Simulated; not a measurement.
# Ga2O3: properties of a relaxed candidate, part 2 of 4

The task, for Ga2O3: compute bands, density of states and charges, tighten the relaxation and compute its phonons.

DFT PBE, scalar-relativistic, plane waves, PAW. Earlier steps stand in the parts before.

## 3. Changing settings: mp_grid.grid [2, 2, 2]

The input, input.yaml:

```yaml
crystal:
  lattice:
    - [2.5286557284, 1.4599200655, 4.541694102]
    - [-2.5286557284, 1.4599200655, 4.541694102]
    - [0.0, -2.919840131, 4.541694102]
  atoms:
    - { symbol: Ga, position: [0.3557656956, 0.3557656956, 0.3557656956] }
    - { symbol: Ga, position: [0.1442343044, 0.1442343044, 0.1442343044] }
    - { symbol: Ga, position: [0.6442343044, 0.6442343044, 0.6442343044] }
    - { symbol: Ga, position: [0.8557656956, 0.8557656956, 0.8557656956] }
    - { symbol: O, position: [0.5531629561, 0.9468370439, 0.25] }
    - { symbol: O, position: [0.25, 0.5531629561, 0.9468370439] }
    - { symbol: O, position: [0.9468370439, 0.25, 0.5531629561] }
    - { symbol: O, position: [0.4468370439, 0.0531629561, 0.75] }
    - { symbol: O, position: [0.75, 0.4468370439, 0.0531629561] }
    - { symbol: O, position: [0.0531629561, 0.75, 0.4468370439] }
basis:
  ecutwfc: 420
kpoints:
  mp_grid: { grid: [2, 2, 2] }
hamiltonian:
  xc: pbe
scf:
  occupations: { method: gaussian, width: 0.02 }
output:
  forces: true
  eigenvalues: true
  stress: true
```

Launch:

```bash
> dft run input.yaml --threads 1 --pin off --max-ram 2560MiB --backend cpu --events-out ev --progress --plain --runs-dir out
```

The log of the run:

```text
Warning: RAYON_NUM_THREADS=1 ignored (pool sized by the plan → 1); use --threads N
Engine: dft, x86_64-unknown-linux-gnu
Pseudopotentials: kind: paw
Pseudopotential: Ga, paw, valence charge 13, recommended cutoff 420 eV (normal), Ga.paw
Pseudopotential: O, paw, valence charge 6, recommended cutoff 420 eV (normal), O.paw
Functional definition: PBE
  parameter kappa = 0.804
  parameter beta = 0.06672455060314922
  exchange = pbe_x(kappa = kappa, mu = beta*pi^2/3)
  correlation = pbe_c(beta = beta)
Crystal: 10 atoms, lattice volume = 100.598 Å³
Basis set: ecut = 420 eV, 1929 PW (Γ), exchange–correlation on 80×80×80 points (8 copies of the dense FFT grid, shifted against one another)
Bands: 54, of which v1, the nominal top of the filled ones, is band 44 counted from 1 (43 counted from 0)
Symmetry: 12 space group operations
Space group: R-3c (ITA 167), of the structure as read, at distance tolerance 4.7e-5 Å
k-points: 4 of 8
Non-local potential: Ga, projectors of the file, l = 0: 2, l = 1: 2, l = 2: 3, l = 3: 1
Non-local potential: O, projectors of the file, l = 0: 2, l = 1: 2, l = 2: 1
PAW form: soft (Blöchl's): semilocal exchange-correlation on the pseudo side does not see the compensation charge
PAW one-centre angular grid: Ga, 590 points (default); XC on 64 Gauss nodes
PAW one-centre angular grid: O, 110 points (default); XC on 64 Gauss nodes
Initial density: superposition of atomic densities (neutral atoms: chi_scale 0, normalization atom), corrected by the library's trained network
Initial wavefunctions: pseudopotential atomic-orbital guess
Functional: x = pbe(κ = 0.804, μ = 0.2195149727645171), c = pbe(β = 0.06672455060314922)
SCF iter   1: F=—  HF=-18539.691428 eV  |F-HF|=—  |Δ(HF+E_count)|=         —  Δρ=1.48e-3  dr2=1.12e-3  ethr=1.77e-3  ⟨swp⟩=6.5  Hψ=778  notcnv=0
preconditioner: auto → Resta (q_TF=auto, 2.668 Å⁻¹)  ε∞=4.8  [insulator: Δε(μ)=2.545 eV  Ē_g=17.789 eV  σ=0.020 eV  W_gap=1.00  n_scr=26 (ndim 8)  ℏωp=34.7 eV  f_vac=0.018  D(μ)=0.00/eV (n_scr^D=0)  ε∞_Penn≈4.8]
SCF iter   2: F=—  HF=-18539.691592 eV  |F-HF|=—  |Δ(HF+E_count)|=   1.64e-4  Δρ=7.87e-4  dr2=1.73e-4  ethr=1.27e-6  ⟨swp⟩=2.0  Hψ=437  notcnv=0  defer=12
SCF iter   3: F=—  HF=-18539.691982 eV  |F-HF|=—  |Δ(HF+E_count)|=   3.90e-4  Δρ=2.95e-4  dr2=3.21e-5  ethr=1.97e-7  ⟨swp⟩=2.5  Hψ=330  notcnv=0  defer=1
automatic band count: iteration 3 solves 51 bands in place of 54: the levels show a gap, and the empty bands left out lie too high to hold charge; the band table lists the bands solved (type scf.n_extra_bands for more)
SCF iter   4: F=—  HF=-18539.692048 eV  |F-HF|=—  |Δ(HF+E_count)|=   6.62e-5  Δρ=4.01e-5  dr2=1.01e-6  ethr=3.65e-8  ⟨swp⟩=2.0  Hψ=373  notcnv=0  defer=1
SCF iter   5: F=—  HF=-18539.692050 eV  |F-HF|=—  |Δ(HF+E_count)|=   2.39e-6  Δρ=1.44e-5  dr2=1.90e-7  ethr=1.15e-9  ⟨swp⟩=2.0  Hψ=372  notcnv=0  defer=1
SCF iter   6: F=-18539.692051 eV  HF=-18539.692051 eV  |F-HF|=2.71e-8  |Δ(HF+E_count)|=   2.06e-7  Δρ=6.11e-6  dr2=3.07e-8  ethr=1.14e-10  ⟨swp⟩=7.2  Hψ=850  notcnv=0
SCF 1 converged in 6 iterations: F = -18539.692051 eV  dr2 = 3.07e-8
SCF converged after 6 iterations
Free energy (F): -18539.692051 eV
Harris-Foulkes:  -18539.692051 eV  (|F-HF|=2.71e-8)
Internal energy: -18539.692051 eV  (E = F + TS)
E sigma→0 (E₀):  -18539.692051 eV
Fermi energy:    9.733458 eV
--- Per-component energies (eV) ---
  E_band       = -38.636664
  E_kinetic    = 1517.230952
  E_local      = -8665.489704  (includes V_loc(G=0)·N_el)
  E_nonlocal   = 2023.171649
  E_hartree    = 3903.408896
  E_xc         = -710.866217
  E_vxc        = -788.469594  (∫ρ·V_xc dr)
  E_paw        = -8946.798608  (= ΣΔE_a)
  E_vpaw       = -1931.912198  (= ΣTr[D̂ρ^β])
  E_aug_tail   = 0.014284  (compensation charges beyond the density's cutoff)
  E_ewald      = -7660.363303
  E_smearing   = -0.000000  (= −TS)
  E_closure    = -0.000000  (closes the sum)
  Σ components = -18539.692051   (vs F -18539.692051, Δ=0.00e0)
--- Forces (eV/Å), atoms counted from 1 ---
  atom   1  Ga    -0.00000000    -0.00000000     0.01289038
  atom   2  Ga    -0.00000000     0.00000000    -0.01289038
  atom   3  Ga     0.00000000     0.00000000    -0.01289038
  atom   4  Ga     0.00000000    -0.00000000     0.01289038
  atom   5  O      0.05296444     0.00000000     0.00000000
  atom   6  O     -0.02648222     0.04586855    -0.00000000
  atom   7  O     -0.02648222    -0.04586855     0.00000000
  atom   8  O     -0.05296444     0.00000000    -0.00000000
  atom   9  O      0.02648222    -0.04586855     0.00000000
  atom  10  O      0.02648222     0.04586855    -0.00000000
  max |Σ_I F_I| component: 1.39e-17 eV/Å
--- Stress (GPa, compression-positive) ---
       -0.247568       0.000000       0.000000
        0.000000      -0.247568       0.000000
        0.000000       0.000000      -0.731301
  P = ⅓ Tr σ = -0.4088 GPa (-4.088 kbar)
--- Band table (eV) ---
  k-point 0: bands = ["-10.0624", "-8.2228", "-8.2228", "-8.1855", "-8.1703", "-8.1703", "-4.1553", "-4.1553", "-4.0768", "-4.0768", "-4.0169", "-3.9810", "-3.9422", "-3.9422", "-3.9130", "-3.9130", "-3.8701", "-3.8701", "-3.8014", "-3.8009", "-3.8009", "-3.8007", "-3.5709", "-3.5709", "-3.0125", "-3.0125", "1.5935", "2.2769", "3.5650", "3.5650", "4.5511", "4.7487", "5.1830", "5.1830", "5.4871", "7.6157", "7.6157", "8.0975", "8.0975", "8.2942", "8.2942", "8.2991", "8.3792", "8.3792", "11.0026", "14.9184", "15.1734", "17.1249", "18.4564", "18.4567", "18.4567"]
  k-point 1: bands = ["-9.1525", "-9.1525", "-8.2707", "-8.2707", "-8.1870", "-8.1870", "-4.0981", "-4.0981", "-4.0204", "-4.0204", "-3.9979", "-3.9979", "-3.9916", "-3.9916", "-3.9113", "-3.9113", "-3.8821", "-3.8821", "-3.8000", "-3.8000", "-3.7970", "-3.7970", "-3.4938", "-3.4938", "-3.3412", "-3.3412", "2.2883", "2.2883", "3.4511", "3.4511", "5.2372", "5.2372", "5.6668", "5.6668", "6.7378", "6.7378", "7.4018", "7.4018", "7.4446", "7.4446", "7.6834", "7.6834", "8.4635", "8.4635", "14.6178", "14.6178", "14.9852", "14.9852", "18.2476", "18.2476", "18.7361"]
  k-point 2: bands = ["-9.2203", "-8.5810", "-8.5743", "-8.4141", "-8.2530", "-8.1927", "-4.1479", "-4.0898", "-4.0629", "-4.0457", "-4.0449", "-4.0347", "-4.0211", "-4.0073", "-3.9659", "-3.8691", "-3.8626", "-3.8438", "-3.8381", "-3.7893", "-3.7794", "-3.7490", "-3.7097", "-3.6805", "-3.3901", "-2.9454", "2.4435", "3.0778", "4.0177", "4.3201", "4.4334", "5.0153", "5.0277", "5.7256", "6.0794", "6.1530", "7.2898", "7.3450", "7.3778", "7.6381", "7.7875", "7.9190", "8.3571", "8.4641", "14.7309", "14.9566", "15.8452", "15.8804", "17.0835", "17.6066", "17.7093"]
  k-point 3: bands = ["-9.2351", "-9.2351", "-8.1989", "-8.1989", "-8.1989", "-8.1989", "-4.0816", "-4.0816", "-4.0816", "-4.0816", "-4.0671", "-4.0671", "-3.9540", "-3.9540", "-3.9540", "-3.9540", "-3.8143", "-3.8143", "-3.8143", "-3.8143", "-3.7474", "-3.7474", "-3.3697", "-3.3697", "-3.3697", "-3.3697", "2.5771", "2.5771", "4.2976", "4.2976", "4.8474", "4.8474", "4.8474", "4.8474", "6.2309", "6.2309", "7.1942", "7.1942", "7.1942", "7.1942", "8.3197", "8.3197", "8.3197", "8.3197", "14.0871", "14.0871", "16.0896", "16.0896", "17.8081", "17.8081", "19.8447"]
```

Wall time 1.7 s (1 thread of Intel Xeon Platinum 8259CL at 2.50GHz (Skylake/Cascade Lake), shared host); peak memory 0.41 GiB.

| run | ending | energy change | pressure (GPa) | gap (eV) | force (eV/Å) | cycles | time |
| --- | --- | --- | --- | --- | --- | --- | --- |
| step 2 | converged | 0 | 0.0 | 2.40 | 0.01 | 6 | 3.1 min |
| variant | converged | +12.2 meV/atom | -0.4 | 2.54 | 0.05 | 6 | 1.7 s |

Changing the k-point mesh moves the energy by +12.2 meV/atom, and the pressure goes from 0.0 to -0.4 GPa, the gap on the mesh goes from 2.40 to 2.54 eV and the largest force goes from 0.01 to 0.05 eV/Å. The energy is not variational in the mesh, so the sign tells nothing. A gap read on a mesh depends on which points the mesh holds, and a coarse mesh shifts the density too. These settings are too coarse to quote as the system's properties.

(Part 2 of 4 ends here.)
